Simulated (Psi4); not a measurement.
# wB97X-D/def2-TZVP (sweep point 3) run of C2H2Cl2 (trans-1,2-dichloroethylene)

Aim: the energy change on altering one bond length of C2H2Cl2 (trans-1,2-dichloroethylene) at wB97X-D/def2-TZVP (sweep point 3), from 2 runs. 

The calculation is run with Psi4 1.11.

**Experimental background.**

Q: How strongly does each isomer bind a positron?
A: Resonant annihilation in low-pressure gas gives binding energies of 66 ± 10 meV for the cis isomer and 14 ± 3 meV for the trans isomer [1]. The cis error bar is large because of additional uncertainties in the measurement [1].

Q: What is the dipole moment?
A: Reference works give 1.90 D [2] and 1.89 D [3] for the cis isomer. In the trans isomer the dipole vanishes by symmetry.

Q: What is the polarisability?
A: A reference work gives a mean electronic polarisability of 7.78 × 10⁻²⁴ cm³ [5]. This is an older value and not a fine test of a calculation.

Q: Where does ionisation begin?
A: Photoelectron spectra taken at 22.3 eV show signal from about 9.5 eV for both isomers, due to ionisation into the X state of the cation [4]. This onset lies below the vertical ionisation energy, which is what a calculation at the fixed neutral geometry gives.

Q: Where does the molecule absorb in the ultraviolet?
A: The broad absorption peaks near 190 nm (6.5 eV) for cis and near 200 nm (6.2 eV) for trans, as quoted from earlier work [4]. Its assignment to a π → π* transition draws on calculated excitation energies [4]. A band maximum is only an approximate measure of the vertical excitation energy.

Sources

[1] "Effect of chlorination on positron binding to hydrocarbons: experiment and theory" (2021, arXiv:2104.05338)
[2] a printed reference work, on selected electric dipole moments of small molecules
[3] a printed reference work, on dipole moments and molecular geometry
[4] "Ultrafast photochemical processes in 1,2-dichloroethene measured with a universal XUV probe" (2024, doi:10.1039/d4cp02952f)
[5] a printed reference work, on dielectric and polar properties of organic molecules

This is context; the session makes no direct comparison.

## Step 1: The system as given

The species is C2H2Cl2 (6 atoms), meant as a singlet with charge 0. As SMILES, `Cl/C=C/Cl`. The coordinates come from a PBE0-D4/def2-TZVP relaxation.

Bond lengths: Cl1–C2 1.714 Å, C2–C3 1.322 Å, C3–Cl4 1.714 Å, C2–H5 1.082 Å, C3–H6 1.082 Å. Angles: Cl1–C2–C3 121.7°, C2–C3–Cl4 121.7°, Cl1–C2–H5 114.9°, C3–C2–H5 123.4°, C2–C3–H6 123.4°, Cl4–C3–H6 114.9°.

## Step 2: A single-point energy at wB97X-D/def2-TZVP (sweep point 3)

The input, input.dat:

```
memory 1600 mb

molecule geom {
  0 1
  Cl     3.26213972    -0.50595527     2.32457100
  C      1.15940367    -0.44436910    -0.13796890
  C     -1.15942257     0.44435020     0.13793111
  Cl    -3.26219641     0.50595527    -2.32451431
  H      1.87855784    -1.18102214    -1.90376679
  H     -1.87848225     1.18100324     1.90376679
  units bohr
  symmetry c1
}

set {
  basis                def2-TZVP
  puream               true
  scf_type             pk
  dft_radial_points    99
  dft_spherical_points 590
}

energy("wb97x-d")
```

On the command line:

```bash
$ psi4 -i input.dat -o output.dat -n 1
```

output.dat:

```text
[...]
  Running in c1 symmetry.
[...]
  Nuclear repulsion =  176.654995028988395
[...]
  Multiplicity = 1
[...]
  Nalpha       = 24
  Nbeta        = 24
[...]
    Number of basis functions: 148
[...]
   @RKS iter   1:  -997.71048445790575   -1.58407e-01   3.37581e-03 DIIS/ADIIS
[...]
   @RKS iter   7:  -997.81002432566356   -5.29146e-07   9.79381e-07 DIIS
[...]
    Orbital Energies [Eh]
    ---------------------
    Doubly Occupied:
       1A   -101.712570     2A   -101.712566     3A    -10.361454
       4A    -10.360481     5A     -9.598127     6A     -9.598122
       7A     -7.344700     8A     -7.344697     9A     -7.335922
      10A     -7.335918    11A     -7.335542    12A     -7.335538
      13A     -1.008994    14A     -0.971370    15A     -0.835154
      16A     -0.692074    17A     -0.583931    18A     -0.574309
      19A     -0.494571    20A     -0.490990    21A     -0.441460
      22A     -0.413745    23A     -0.408563    24A     -0.336472
[...]
  @RKS Final Energy:  -997.81002432566356
   => Energetics <=
    Nuclear Repulsion Energy =            176.6549950289883952
    One-Electron Energy =               -1725.8143435680610764
    Two-Electron Energy =                 600.6546883682126463
    DFT Exchange-Correlation Energy =     -49.3042262114499081
    Empirical Dispersion Energy =          -0.0011379433536927
    VV10 Nonlocal Energy =                  0.0000000000000000
    Total Energy =                       -997.8100243256635622
[...]
 Multipole Moments:
 ------------------------------------------------------------------------------------
     Multipole            Electronic (a.u.)      Nuclear  (a.u.)        Total (a.u.)
 ------------------------------------------------------------------------------------
 L = 1.  Multiply by 2.5417464519 to convert [e a0] to [Debye]
 Dipole X            :         -0.0000868            0.0000655           -0.0000213
 Dipole Y            :          0.0000113           -0.0000093            0.0000020
 Dipole Z            :         -0.0000086           -0.0000278           -0.0000364
 Magnitude           :                                                    0.0000422
[...]
```

Run time: 57 s. Hardware: 1 thread of Intel Xeon at 2.70GHz, shared host; peak memory 1.2 GiB.

## Step 3: The distorted shape, same level

The input, input.dat:

```
memory 1.6 GB

molecule geom {
  0 1
  Cl     3.68268504    -0.51827629     2.81705064
  C      1.57994899    -0.45669011     0.35451073
  C     -0.73887725     0.43202919     0.63041075
  Cl    -3.26219641     0.50595527    -2.32451431
  H      2.29910316    -1.19334315    -1.41128715
  H     -1.45793693     1.16868222     2.39624643
  units bohr
  symmetry c1
}

set basis def2-TZVP
set puream true
set scf_type pk
set dft_radial_points 99
set dft_spherical_points 590

E, wfn = energy('wb97x-d', return_wfn=True)
```

On the command line:

```bash
$ psi4 -i input.dat -o output.dat -n 1
```

output.dat:

```text
[...]
  Running in c1 symmetry.
[...]
  Nuclear repulsion =  165.996164937443382
[...]
  Multiplicity = 1
[...]
  Nalpha       = 24
  Nbeta        = 24
[...]
    Number of basis functions: 148
[...]
   @RKS iter   1:  -997.69564688894150   -5.00246e-01   3.13664e-03 DIIS/ADIIS
[...]
   @RKS iter   8:  -997.77830955300010   -2.23356e-07   8.83985e-07 DIIS
[...]
    Orbital Energies [Eh]
    ---------------------
    Doubly Occupied:
       1A   -101.727205     2A   -101.706318     3A    -10.387120
       4A    -10.378116     5A     -9.612536     6A     -9.587814
       7A     -7.359311     8A     -7.350235     9A     -7.349860
      10A     -7.335248    11A     -7.325448    12A     -7.325416
      13A     -1.008777    14A     -0.921801    15A     -0.854731
      16A     -0.698573    17A     -0.580105    18A     -0.569579
      19A     -0.488376    20A     -0.469567    21A     -0.422867
      22A     -0.419947    23A     -0.403412    24A     -0.358452
[...]
  @RKS Final Energy:  -997.77830955300010
   => Energetics <=
    Nuclear Repulsion Energy =            165.9961649374433819
    One-Electron Energy =               -1704.4616914041973814
    Two-Electron Energy =                 589.9084251934802978
    DFT Exchange-Correlation Energy =     -49.2199783467420175
    Empirical Dispersion Energy =          -0.0012299329844623
    VV10 Nonlocal Energy =                  0.0000000000000000
    Total Energy =                       -997.7783095530000992
[...]
 Multipole Moments:
 ------------------------------------------------------------------------------------
     Multipole            Electronic (a.u.)      Nuclear  (a.u.)        Total (a.u.)
 ------------------------------------------------------------------------------------
 L = 1.  Multiply by 2.5417464519 to convert [e a0] to [Debye]
 Dipole X            :          0.1785399            0.2073631            0.3859030
 Dipole Y            :         -0.0466807           -0.0060827           -0.0527634
 Dipole Z            :          0.0580738            0.2427281            0.3008019
 Magnitude           :                                                    0.4921249
[...]
```

Run time: 51 s. Hardware: 1 thread of Intel Xeon at 2.70GHz, shared host; peak memory 1.2 GiB.

## Step 4: Outcome

Level: wB97X-D/def2-TZVP (sweep point 3).

```
                                                          quantity          value
                                         first shape: total energy  -997.81002 Eh
                                        first shape: dipole moment         0.00 D
                                          first shape: HOMO energy       -9.16 eV
                                          first shape: LUMO energy        1.18 eV
                                        first shape: HOMO–LUMO gap       10.34 eV
                                    first shape: dispersion energy   -2.99 kJ/mol
                                     distorted shape: total energy  -997.77831 Eh
                                    distorted shape: dipole moment         1.25 D
                                      distorted shape: HOMO energy       -9.75 eV
                                      distorted shape: LUMO energy       -0.25 eV
                                    distorted shape: HOMO–LUMO gap        9.51 eV
                                distorted shape: dispersion energy   -3.23 kJ/mol
energy change with the C3–Cl4 bond stretched from 1.714 to 2.057 Å       0.863 eV
```

**Reading.** With the C3–Cl4 bond stretched from 1.714 to 2.057 Å the energy rises by 0.86 eV (83.3 kJ/mol). The first shape isn't relaxed at this level, so the change isn't measured from a minimum.
